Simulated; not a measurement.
# Ga: a line through an energy map

How does the energy of Ga (Cmce, No. 64; 4 atoms in the cell) vary with normal strain along z, at engineering shear strain xz = 0.0 %?

Method: DFT LDA, scalar-relativistic, plane waves, PAW.

1 further run of the same task is left out (set aside as unsound or not needed).

**What is known from experiment.**

The phase meant is orthorhombic α-Ga, space group $Cmce$, stable at ambient pressure up to melting near $30\,^\circ\mathrm{C}$. All values come from reference works and serve as general checks, not fine tests.

The density of the solid is given as $5.91\ \mathrm{g\,cm^{-3}}$ [9], and the specific gravity at $20\,^\circ\mathrm{C}$ as $5.91$ [10]. The compressibility, $20\times10^{-13}\ \mathrm{cm^2\,dyn^{-1}}$ [11], corresponds to a bulk modulus of $50$ GPa, somewhat below the usual value of about $57$ GPa.

The cohesive energy is $64.8\ \mathrm{kcal\,mol^{-1}}$ [6]. The atomization enthalpy at $298.15$ K, $273.6\ \mathrm{kJ\,mol^{-1}}$ [5], is higher by between $2$ and $3\ \mathrm{kJ\,mol^{-1}}$ and includes thermal terms. The enthalpy of fusion, $80.12\ \mathrm{kJ\,kg^{-1}}$ [8], tests a model of the liquid as much as one of the crystal.

The Debye temperature is $325$ K [3]. The electronic specific heat coefficient is $0.60$ [3] or, for the normal state, $0.596\ \mathrm{mJ\,mol^{-1}\,K^{-2}}$ [7], the same within rounding. The superconducting transition is put at $1.08$ K [2], $1.083$ K [3] and $1.091$ K [4]; other forms of gallium, such as β-Ga and amorphous films, have transitions several kelvin higher.

Nuclear quadrupole resonance at $4.2$ K gives a $^{69}\mathrm{Ga}$ frequency of $11.3122$ MHz [1], a coupling $e^2Qq$ of $22.5$ MHz [1] and an asymmetry parameter of $17.9\,\%$ [1]. For spin $3/2$ the frequency follows from the other two, so these are not three independent tests. A computed field gradient must first be converted with the nuclear quadrupole moment, and only its magnitude compared.

The Ga $3d$ binding energy from X-ray photoemission is $18.5$ eV [12], on an older energy calibration. It is an electron removal energy, which a Kohn–Sham eigenvalue does not strictly represent.

Relative to a static calculation, zero-point motion lowers the cohesive energy by roughly $3\ \mathrm{kJ\,mol^{-1}}$, thermal expansion lowers the room-temperature density by roughly $1\,\%$, and electron–phonon coupling raises the electronic specific heat above its band value.

Sources

[1] a printed reference work, on nuclear quadrupole resonance data for metal compounds
[2] a printed reference work, on disorder dependence of superconducting transition temperatures
[3] a printed reference work, on magnetic transitions and superconducting properties of elements
[4] a printed reference work, on superconducting critical temperatures of elements and compounds
[5] a printed reference work, on atomization energies and heats of formation in teaching
[6] a printed reference work, on crystal bonding, cohesive energies and elasticity of elements
[7] a printed reference work, on thermodynamics and critical parameters of elemental superconductors
[8] a printed reference work, on heat storage materials for electronics cooling
[9] a printed reference work, on physical properties of inorganic compounds, iron to mercury
[10] a printed reference work, on cast iron grades and physical properties of metals
[11] a printed reference work, on pseudopotential theory of cohesion in simple metals
[12] a printed reference work, on photoelectron spectroscopy chemical shifts of metals and oxides

This is context; the session makes no direct comparison.

### Step 1. The starting structure

Symmetry: Cmce, No. 64, orthorhombic system. The conventional cell has a = 4.417 Å, b = 7.491 Å, c = 4.439 Å, α = 90.00°, β = 90.00°, γ = 90.00°. Ga (site symmetry m) has 7 Ga at 2.45 to 2.72 Å as nearest neighbours.

As a file:

```cif
data_structure
_symmetry_space_group_name_H-M 'Cmce'
_symmetry_Int_Tables_number 64
_cell_length_a 4.4172
_cell_length_b 7.4910
_cell_length_c 4.4391
_cell_angle_alpha 90.000
_cell_angle_beta 90.000
_cell_angle_gamma 90.000
_cell_volume 146.88
loop_
_atom_site_label
_atom_site_type_symbol
_atom_site_symmetry_multiplicity
_atom_site_Wyckoff_symbol
_atom_site_fract_x
_atom_site_fract_y
_atom_site_fract_z
_atom_site_occupancy
Ga1 Ga 8 f 0.50000 0.34398 0.08450 1
```

This cell was relaxed beforehand with the same method: volume 18.36 Å³/atom, gap on the mesh none (metal).

### Step 2. The scan

The energy is mapped over two homogeneous strains (x along [1 0 0], y along [0 1 0], z along [0 0 1] of the conventional cell).

- engineering shear strain xz: 9 values from −30.0 to 30.0 %
- normal strain along z: 9 values from −15.00 to 15.00 %

Nothing else is relaxed (fractional coordinates fixed). Energies count from the relaxed crystal. Points are written as (first, second).

### Step 3. Point (0.0 %, −15.00 %)

Input file input.yaml:

```yaml
crystal:
  lattice:
    - [2.2085777266, -3.7454996903, 0.0]
    - [2.2085777266, 3.7454996903, 0.0]
    - [0.0, 0.0, 3.7732119326]
  atoms:
    - { symbol: Ga, position: [0.1560190462, 0.8439809538, 0.0845038705] }
    - { symbol: Ga, position: [0.6560190462, 0.3439809538, 0.4154961295] }
    - { symbol: Ga, position: [0.8439809538, 0.1560190462, 0.9154961295] }
    - { symbol: Ga, position: [0.3439809538, 0.6560190462, 0.5845038705] }
basis:
  ecutwfc: 420
kpoints:
  mp_grid: { grid: [10, 10, 10] }
hamiltonian:
  xc: lda
  pseudopotentials: { kind: paw }
scf:
  occupations: { method: gaussian, width: 0.15 }
output:
  forces: true
  stress: true
  eigenvalues: true
```

Launch:

```bash
dft run input.yaml --threads 4 --pin off --max-ram 8192MiB --backend cpu --events-out ev --progress --plain --runs-dir out
```

What it wrote, shortened:

```text
Warning: RAYON_NUM_THREADS=4 ignored (pool sized by the plan → 4); use --threads N
[...]
Pseudopotentials: kind: paw
Pseudopotential: Ga, paw, valence charge 13, recommended cutoff 420 eV (normal), Ga.paw
Functional definition: SPW92
[...]
Crystal: 4 atoms, lattice volume = 62.426 Å³
Basis set: ecut = 420 eV, 1227 PW (Γ)
Bands: 32, of which v1, the nominal top of the filled ones, is band 26 counted from 1 (25 counted from 0)
Symmetry: 8 space group operations
Space group: Cmce (ITA 64), of the structure as read, at distance tolerance 4.0e-5 Å
k-points: 186 of 1000
[...]
SCF iter   1: F=—  HF=-14827.026565 eV  |F-HF|=—  |Δ(HF+E_count)|=         —  Δρ=5.90e-3  dr2=8.87e-3  ethr=1.77e-3  ⟨swp⟩=5.2  Hψ=21740  notcnv=0
[...]
SCF iter   7: F=-14827.022010 eV  HF=-14827.022010 eV  |F-HF|=2.84e-10  |Δ(HF+E_count)|=   3.50e-8  Δρ=3.94e-6  dr2=6.61e-9  ethr=1.92e-10  ⟨swp⟩=6.8  Hψ=24381  notcnv=0
[...]
SCF converged after 7 iterations
Free energy (F): -14827.022010 eV
[...]
E sigma→0 (E₀):  -14827.016123 eV
Entropy (-TS):   -0.011775 eV (-2.944 meV/atom)
Fermi energy:    11.889535 eV
[...]
--- Forces (eV/Å), atoms counted from 1 ---
  atom   1  Ga    -0.00000000     1.24478451    -0.24619267
  atom   2  Ga    -0.00000000     1.24478451     0.24619267
  atom   3  Ga    -0.00000000    -1.24478451     0.24619267
  atom   4  Ga    -0.00000000    -1.24478451    -0.24619267
[...]
--- Stress (GPa, compression-positive) ---
       15.071943       0.000000       0.000000
        0.000000       9.558553       0.000000
        0.000000       0.000000      31.061036
  P = ⅓ Tr σ = 18.5638 GPa (185.638 kbar)
--- Band table (eV; the first three rows and the last of 186) ---
[...]
```

It took 9.7 s on 4 threads of Arm Neoverse N1, shared host; peak memory 0.54 GiB.

On the map this point reads 226 meV/atom.

### Step 4. Grid point (0.0 %, −11.25 %)

input.yaml, as its differences from that of step 3:

```diff
@@ -4,3 +4,3 @@
     - [2.2085777266, 3.7454996903, 0.0]
-    - [0.0, 0.0, 3.7732119326]
+    - [0.0, 0.0, 3.9396771649]
   atoms:
```

Launch:

```bash
dft run input.yaml --threads 4 --pin off --max-ram 8192MiB --backend cpu --events-out ev --progress --plain --runs-dir out
```

What it wrote, shortened:

```text
[...]
SCF converged after 7 iterations
Free energy (F): -14827.467663 eV
[...]
E sigma→0 (E₀):  -14827.463615 eV
Entropy (-TS):   -0.008095 eV (-2.024 meV/atom)
Fermi energy:    11.178273 eV
[...]
--- Forces (eV/Å), atoms counted from 1 ---
  atom   1  Ga     0.00000000     0.74448368    -0.14423322
  atom   2  Ga     0.00000000     0.74448368     0.14423322
  atom   3  Ga     0.00000000    -0.74448368     0.14423322
  atom   4  Ga     0.00000000    -0.74448368    -0.14423322
[...]
--- Stress (GPa, compression-positive) ---
        9.726172       0.000000       0.000000
        0.000000       5.323748       0.000000
        0.000000       0.000000      20.892220
  P = ⅓ Tr σ = 11.9807 GPa (119.807 kbar)
--- Band table (eV; the first three rows and the last of 186) ---
[...]
```

Wall time 10 s (4 threads of Arm Neoverse N1, shared host); peak memory 0.54 GiB.

That is 114 meV/atom from the zero.

### Step 5. The run at (0.0 %, −7.50 %)

input.yaml, as its differences from that of step 4:

```diff
@@ -4,3 +4,3 @@
     - [2.2085777266, 3.7454996903, 0.0]
-    - [0.0, 0.0, 3.9396771649]
+    - [0.0, 0.0, 4.1061423973]
   atoms:
```

Launch:

```bash
dft run input.yaml --threads 4 --pin off --max-ram 8192MiB --backend cpu --events-out ev --progress --plain --runs-dir out
```

What it wrote, shortened:

```text
[...]
SCF converged after 7 iterations
Free energy (F): -14827.745464 eV
[...]
E sigma→0 (E₀):  -14827.741201 eV
Entropy (-TS):   -0.008525 eV (-2.131 meV/atom)
Fermi energy:    10.579081 eV
[...]
--- Forces (eV/Å), atoms counted from 1 ---
  atom   1  Ga     0.00000000     0.41412314    -0.08124085
  atom   2  Ga     0.00000000     0.41412314     0.08124085
  atom   3  Ga    -0.00000000    -0.41412314     0.08124085
  atom   4  Ga    -0.00000000    -0.41412314    -0.08124085
[...]
--- Stress (GPa, compression-positive) ---
        6.045712       0.000000      -0.000000
        0.000000       2.673636       0.000000
       -0.000000       0.000000      11.843629
  P = ⅓ Tr σ = 6.8543 GPa (68.543 kbar)
--- Band table (eV; the first three rows and the last of 186) ---
[...]
```

Run time: 9.8 s. Hardware: 4 threads of Arm Neoverse N1, shared host; peak memory 0.56 GiB.

Energy on the map's scale: 45 meV/atom.

### Step 6. Point (0.0 %, −3.75 %)

input.yaml, as its differences from that of step 5:

```diff
@@ -4,3 +4,3 @@
     - [2.2085777266, 3.7454996903, 0.0]
-    - [0.0, 0.0, 4.1061423973]
+    - [0.0, 0.0, 4.2726076296]
   atoms:
```

Launch:

```bash
dft run input.yaml --threads 4 --pin off --max-ram 8192MiB --backend cpu --events-out ev --progress --plain --runs-dir out
```

What it wrote, shortened:

```text
[...]
SCF converged after 7 iterations
Free energy (F): -14827.886419 eV
[...]
E sigma→0 (E₀):  -14827.882026 eV
Entropy (-TS):   -0.008787 eV (-2.197 meV/atom)
Fermi energy:    9.994609 eV
[...]
--- Forces (eV/Å), atoms counted from 1 ---
  atom   1  Ga    -0.00000000     0.16955296    -0.03246371
  atom   2  Ga    -0.00000000     0.16955296     0.03246371
  atom   3  Ga     0.00000000    -0.16955296     0.03246371
  atom   4  Ga     0.00000000    -0.16955296    -0.03246371
[...]
--- Stress (GPa, compression-positive) ---
        3.006512       0.000000       0.000000
        0.000000       0.927121       0.000000
        0.000000       0.000000       4.888259
  P = ⅓ Tr σ = 2.9406 GPa (29.406 kbar)
--- Band table (eV; the first three rows and the last of 186) ---
[...]
```

Run time: 11 s. Hardware: 4 threads of Arm Neoverse N1, shared host; peak memory 0.56 GiB.

That is 10 meV/atom from the zero.

### Step 7. The run at (0.0 %, 3.75 %)

input.yaml, as its differences from that of step 6:

```diff
@@ -4,3 +4,3 @@
     - [2.2085777266, 3.7454996903, 0.0]
-    - [0.0, 0.0, 4.2726076296]
+    - [0.0, 0.0, 4.6055380942]
   atoms:
```

Launch:

```bash
dft run input.yaml --threads 4 --pin off --max-ram 8192MiB --backend cpu --events-out ev --progress --plain --runs-dir out
```

What it wrote, shortened:

```text
Warning: RAYON_NUM_THREADS=4 ignored (pool sized by the plan → 4); use --threads N
[...]
Pseudopotentials: kind: paw
Pseudopotential: Ga, paw, valence charge 13, recommended cutoff 420 eV (normal), Ga.paw
Functional definition: SPW92
[...]
Crystal: 4 atoms, lattice volume = 76.196 Å³
Basis set: ecut = 420 eV, 1501 PW (Γ)
Bands: 32, of which v1, the nominal top of the filled ones, is band 26 counted from 1 (25 counted from 0)
Symmetry: 8 space group operations
Space group: Cmce (ITA 64), of the structure as read, at distance tolerance 4.2e-5 Å
k-points: 186 of 1000
[...]
SCF iter   1: F=—  HF=-14827.891927 eV  |F-HF|=—  |Δ(HF+E_count)|=         —  Δρ=5.57e-3  dr2=8.49e-3  ethr=1.77e-3  ⟨swp⟩=5.3  Hψ=22311  notcnv=0
[...]
SCF iter   7: F=-14827.887835 eV  HF=-14827.887835 eV  |F-HF|=6.54e-8  |Δ(HF+E_count)|=   1.07e-8  Δρ=7.75e-6  dr2=4.77e-8  ethr=1.92e-10  ⟨swp⟩=6.8  Hψ=24293  notcnv=0
[...]
SCF converged after 7 iterations
Free energy (F): -14827.887835 eV
[...]
E sigma→0 (E₀):  -14827.882286 eV
Entropy (-TS):   -0.011097 eV (-2.774 meV/atom)
Fermi energy:    9.089417 eV
[...]
--- Forces (eV/Å), atoms counted from 1 ---
  atom   1  Ga    -0.00000000    -0.08553136     0.02316292
  atom   2  Ga    -0.00000000    -0.08553136    -0.02316292
  atom   3  Ga    -0.00000000     0.08553136    -0.02316292
  atom   4  Ga    -0.00000000     0.08553136     0.02316292
[...]
--- Stress (GPa, compression-positive) ---
       -1.818318       0.000000       0.000000
        0.000000      -0.699393       0.000000
        0.000000       0.000000      -3.916276
  P = ⅓ Tr σ = -2.1447 GPa (-21.447 kbar)
--- Band table (eV; the first three rows and the last of 186) ---
[...]
```

It took 12 s on 4 threads of Arm Neoverse N1, shared host; peak memory 0.58 GiB.

That is 9 meV/atom from the zero.

### Step 8. The run at (0.0 %, 7.50 %)

input.yaml, as its differences from that of step 7:

```diff
@@ -4,3 +4,3 @@
     - [2.2085777266, 3.7454996903, 0.0]
-    - [0.0, 0.0, 4.6055380942]
+    - [0.0, 0.0, 4.7720033265]
   atoms:
```

Launch:

```bash
dft run input.yaml --threads 4 --pin off --max-ram 8192MiB --backend cpu --events-out ev --progress --plain --runs-dir out
```

What it wrote, shortened:

```text
[...]
SCF converged after 8 iterations
Free energy (F): -14827.799522 eV
[...]
E sigma→0 (E₀):  -14827.793163 eV
Entropy (-TS):   -0.012718 eV (-3.180 meV/atom)
Fermi energy:    8.648901 eV
[...]
--- Forces (eV/Å), atoms counted from 1 ---
  atom   1  Ga     0.00000000    -0.16350413     0.03903883
  atom   2  Ga     0.00000000    -0.16350413    -0.03903883
  atom   3  Ga     0.00000000     0.16350413    -0.03903883
  atom   4  Ga     0.00000000     0.16350413     0.03903883
[...]
--- Stress (GPa, compression-positive) ---
       -3.712275       0.000000       0.000000
        0.000000      -1.071832       0.000000
        0.000000       0.000000      -6.115934
  P = ⅓ Tr σ = -3.6333 GPa (-36.333 kbar)
--- Band table (eV; the first three rows and the last of 186) ---
[...]
```

Run time: 13 s. Hardware: 4 threads of Arm Neoverse N1, shared host; peak memory 0.59 GiB.

Energy on the map's scale: 31 meV/atom.

### Step 9. The run at (0.0 %, 11.25 %)

input.yaml, as its differences from that of step 8:

```diff
@@ -4,3 +4,3 @@
     - [2.2085777266, 3.7454996903, 0.0]
-    - [0.0, 0.0, 4.7720033265]
+    - [0.0, 0.0, 4.9384685589]
   atoms:
```

Launch:

```bash
dft run input.yaml --threads 4 --pin off --max-ram 8192MiB --backend cpu --events-out ev --progress --plain --runs-dir out
```

What it wrote, shortened:

```text
Warning: RAYON_NUM_THREADS=4 ignored (pool sized by the plan → 4); use --threads N
[...]
Pseudopotentials: kind: paw
Pseudopotential: Ga, paw, valence charge 13, recommended cutoff 420 eV (normal), Ga.paw
Functional definition: SPW92
[...]
Crystal: 4 atoms, lattice volume = 81.704 Å³
Basis set: ecut = 420 eV, 1587 PW (Γ)
Bands: 32, of which v1, the nominal top of the filled ones, is band 26 counted from 1 (25 counted from 0)
Symmetry: 8 space group operations
Space group: Cmce (ITA 64), of the structure as read, at distance tolerance 4.3e-5 Å
k-points: 186 of 1000
[...]
SCF iter   1: F=—  HF=-14827.688464 eV  |F-HF|=—  |Δ(HF+E_count)|=         —  Δρ=5.69e-3  dr2=9.59e-3  ethr=1.77e-3  ⟨swp⟩=5.3  Hψ=21912  notcnv=0
[...]
SCF iter   8: F=-14827.683475 eV  HF=-14827.683475 eV  |F-HF|=1.56e-9  |Δ(HF+E_count)|=   4.18e-8  Δρ=2.01e-6  dr2=3.77e-9  ethr=1.92e-10  ⟨swp⟩=6.7  Hψ=23809  notcnv=0
[...]
SCF converged after 8 iterations
Free energy (F): -14827.683475 eV
[...]
E sigma→0 (E₀):  -14827.676028 eV
Entropy (-TS):   -0.014895 eV (-3.724 meV/atom)
Fermi energy:    8.213198 eV
[...]
--- Forces (eV/Å), atoms counted from 1 ---
  atom   1  Ga    -0.00000000    -0.23189224     0.04729833
  atom   2  Ga    -0.00000000    -0.23189224    -0.04729833
  atom   3  Ga     0.00000000     0.23189224    -0.04729833
  atom   4  Ga     0.00000000     0.23189224     0.04729833
[...]
--- Stress (GPa, compression-positive) ---
       -5.353443      -0.000000       0.000000
       -0.000000      -1.478831       0.000000
        0.000000       0.000000      -7.324613
  P = ⅓ Tr σ = -4.7190 GPa (-47.190 kbar)
--- Band table (eV; the first three rows and the last of 186) ---
[...]
```

Run time: 14 s. Hardware: 4 threads of Arm Neoverse N1, shared host; peak memory 0.6 GiB.

Energy on the map's scale: 60 meV/atom.

### Step 10. The run at (0.0 %, 15.00 %)

input.yaml, as its differences from that of step 9:

```diff
@@ -4,3 +4,3 @@
     - [2.2085777266, 3.7454996903, 0.0]
-    - [0.0, 0.0, 4.9384685589]
+    - [0.0, 0.0, 5.1049337912]
   atoms:
```

Launch:

```bash
dft run input.yaml --threads 4 --pin off --max-ram 8192MiB --backend cpu --events-out ev --progress --plain --runs-dir out
```

What it wrote, shortened:

```text
Warning: RAYON_NUM_THREADS=4 ignored (pool sized by the plan → 4); use --threads N
[...]
Pseudopotentials: kind: paw
Pseudopotential: Ga, paw, valence charge 13, recommended cutoff 420 eV (normal), Ga.paw
Functional definition: SPW92
[...]
Crystal: 4 atoms, lattice volume = 84.458 Å³
Basis set: ecut = 420 eV, 1667 PW (Γ)
Bands: 32, of which v1, the nominal top of the filled ones, is band 26 counted from 1 (25 counted from 0)
Symmetry: 8 space group operations
Space group: Cmce (ITA 64), of the structure as read, at distance tolerance 4.4e-5 Å
k-points: 186 of 1000
[...]
SCF iter   1: F=—  HF=-14827.553183 eV  |F-HF|=—  |Δ(HF+E_count)|=         —  Δρ=5.54e-3  dr2=9.49e-3  ethr=1.77e-3  ⟨swp⟩=5.4  Hψ=22359  notcnv=0
[...]
SCF iter   6: F=-14827.548290 eV  HF=-14827.548290 eV  |F-HF|=4.29e-8  |Δ(HF+E_count)|=   9.54e-7  Δρ=8.34e-6  dr2=5.17e-8  ethr=1.92e-10  ⟨swp⟩=6.1  Hψ=29051  notcnv=0
[...]
SCF converged after 6 iterations
Free energy (F): -14827.548290 eV
[...]
E sigma→0 (E₀):  -14827.540880 eV
Entropy (-TS):   -0.014820 eV (-3.705 meV/atom)
Fermi energy:    7.809951 eV
[...]
--- Forces (eV/Å), atoms counted from 1 ---
  atom   1  Ga    -0.00000000    -0.29259495     0.05863033
  atom   2  Ga    -0.00000000    -0.29259495    -0.05863033
  atom   3  Ga     0.00000000     0.29259495    -0.05863033
  atom   4  Ga     0.00000000     0.29259495     0.05863033
[...]
--- Stress (GPa, compression-positive) ---
       -6.536416      -0.000000       0.000000
       -0.000000      -2.027260       0.000000
        0.000000       0.000000      -8.279694
  P = ⅓ Tr σ = -5.6145 GPa (-56.145 kbar)
--- Band table (eV; the first three rows and the last of 186) ---
[...]
```

Wall time 12 s (4 threads of Arm Neoverse N1, shared host); peak memory 0.61 GiB.

On the map this point reads 94 meV/atom.

### Step 11. Results

| normal strain along z (%) | step | energy (meV/atom) | slope (meV/atom per %) | pressure (GPa) | largest force on an atom (eV/Å) |
| --- | --- | --- | --- | --- | --- |
| −15.00 | 3 | 226 | −35.6 | 18.6 | 1.27 |
| −11.25 | 4 | 114 | −23.9 | 12.0 | 0.76 |
| −7.50 | 5 | 45 | −13.6 | 6.9 | 0.42 |
| −3.75 | 6 | 10 | −5.6 | 2.9 | 0.17 |
| 0.00 | – | 0 | 0.2 | 0.0 | 0.01 |
| 3.75 | 7 | 9 | 4.5 | −2.1 | 0.09 |
| 7.50 | 8 | 31 | 7.0 | −3.6 | 0.17 |
| 11.25 | 9 | 60 | 8.4 | −4.7 | 0.24 |
| 15.00 | 10 | 94 | 9.5 | −5.6 | 0.30 |

Energies count from the relaxed crystal. Rows without a step come from runs not printed here or follow by symmetry. Slopes come from the forces (and the stress, where the cell changes), not from differences of energies.

What this shows: The lowest point of the line is at 0.00 %, 0 meV/atom from the zero. A fit to energies and slopes at the lowest point and its two neighbours puts the minimum at −0.131 %, with a curvature of about 1.4 meV/atom per %². Divided by the reference volume, that is a stiffness of about 120 GPa for this pattern of strain, with the ions clamped. The well is lopsided: two grid steps out, the energy rises by 45 meV/atom towards smaller values and 31 meV/atom towards larger ones. The highest point computed, at −15.00 %, lies 226 meV/atom above the lowest. This is one cut through a surface in two coordinates; it holds the lowest point sampled, which need not be a minimum. With the other coordinates free, the energies away from the reference would be the same or lower.
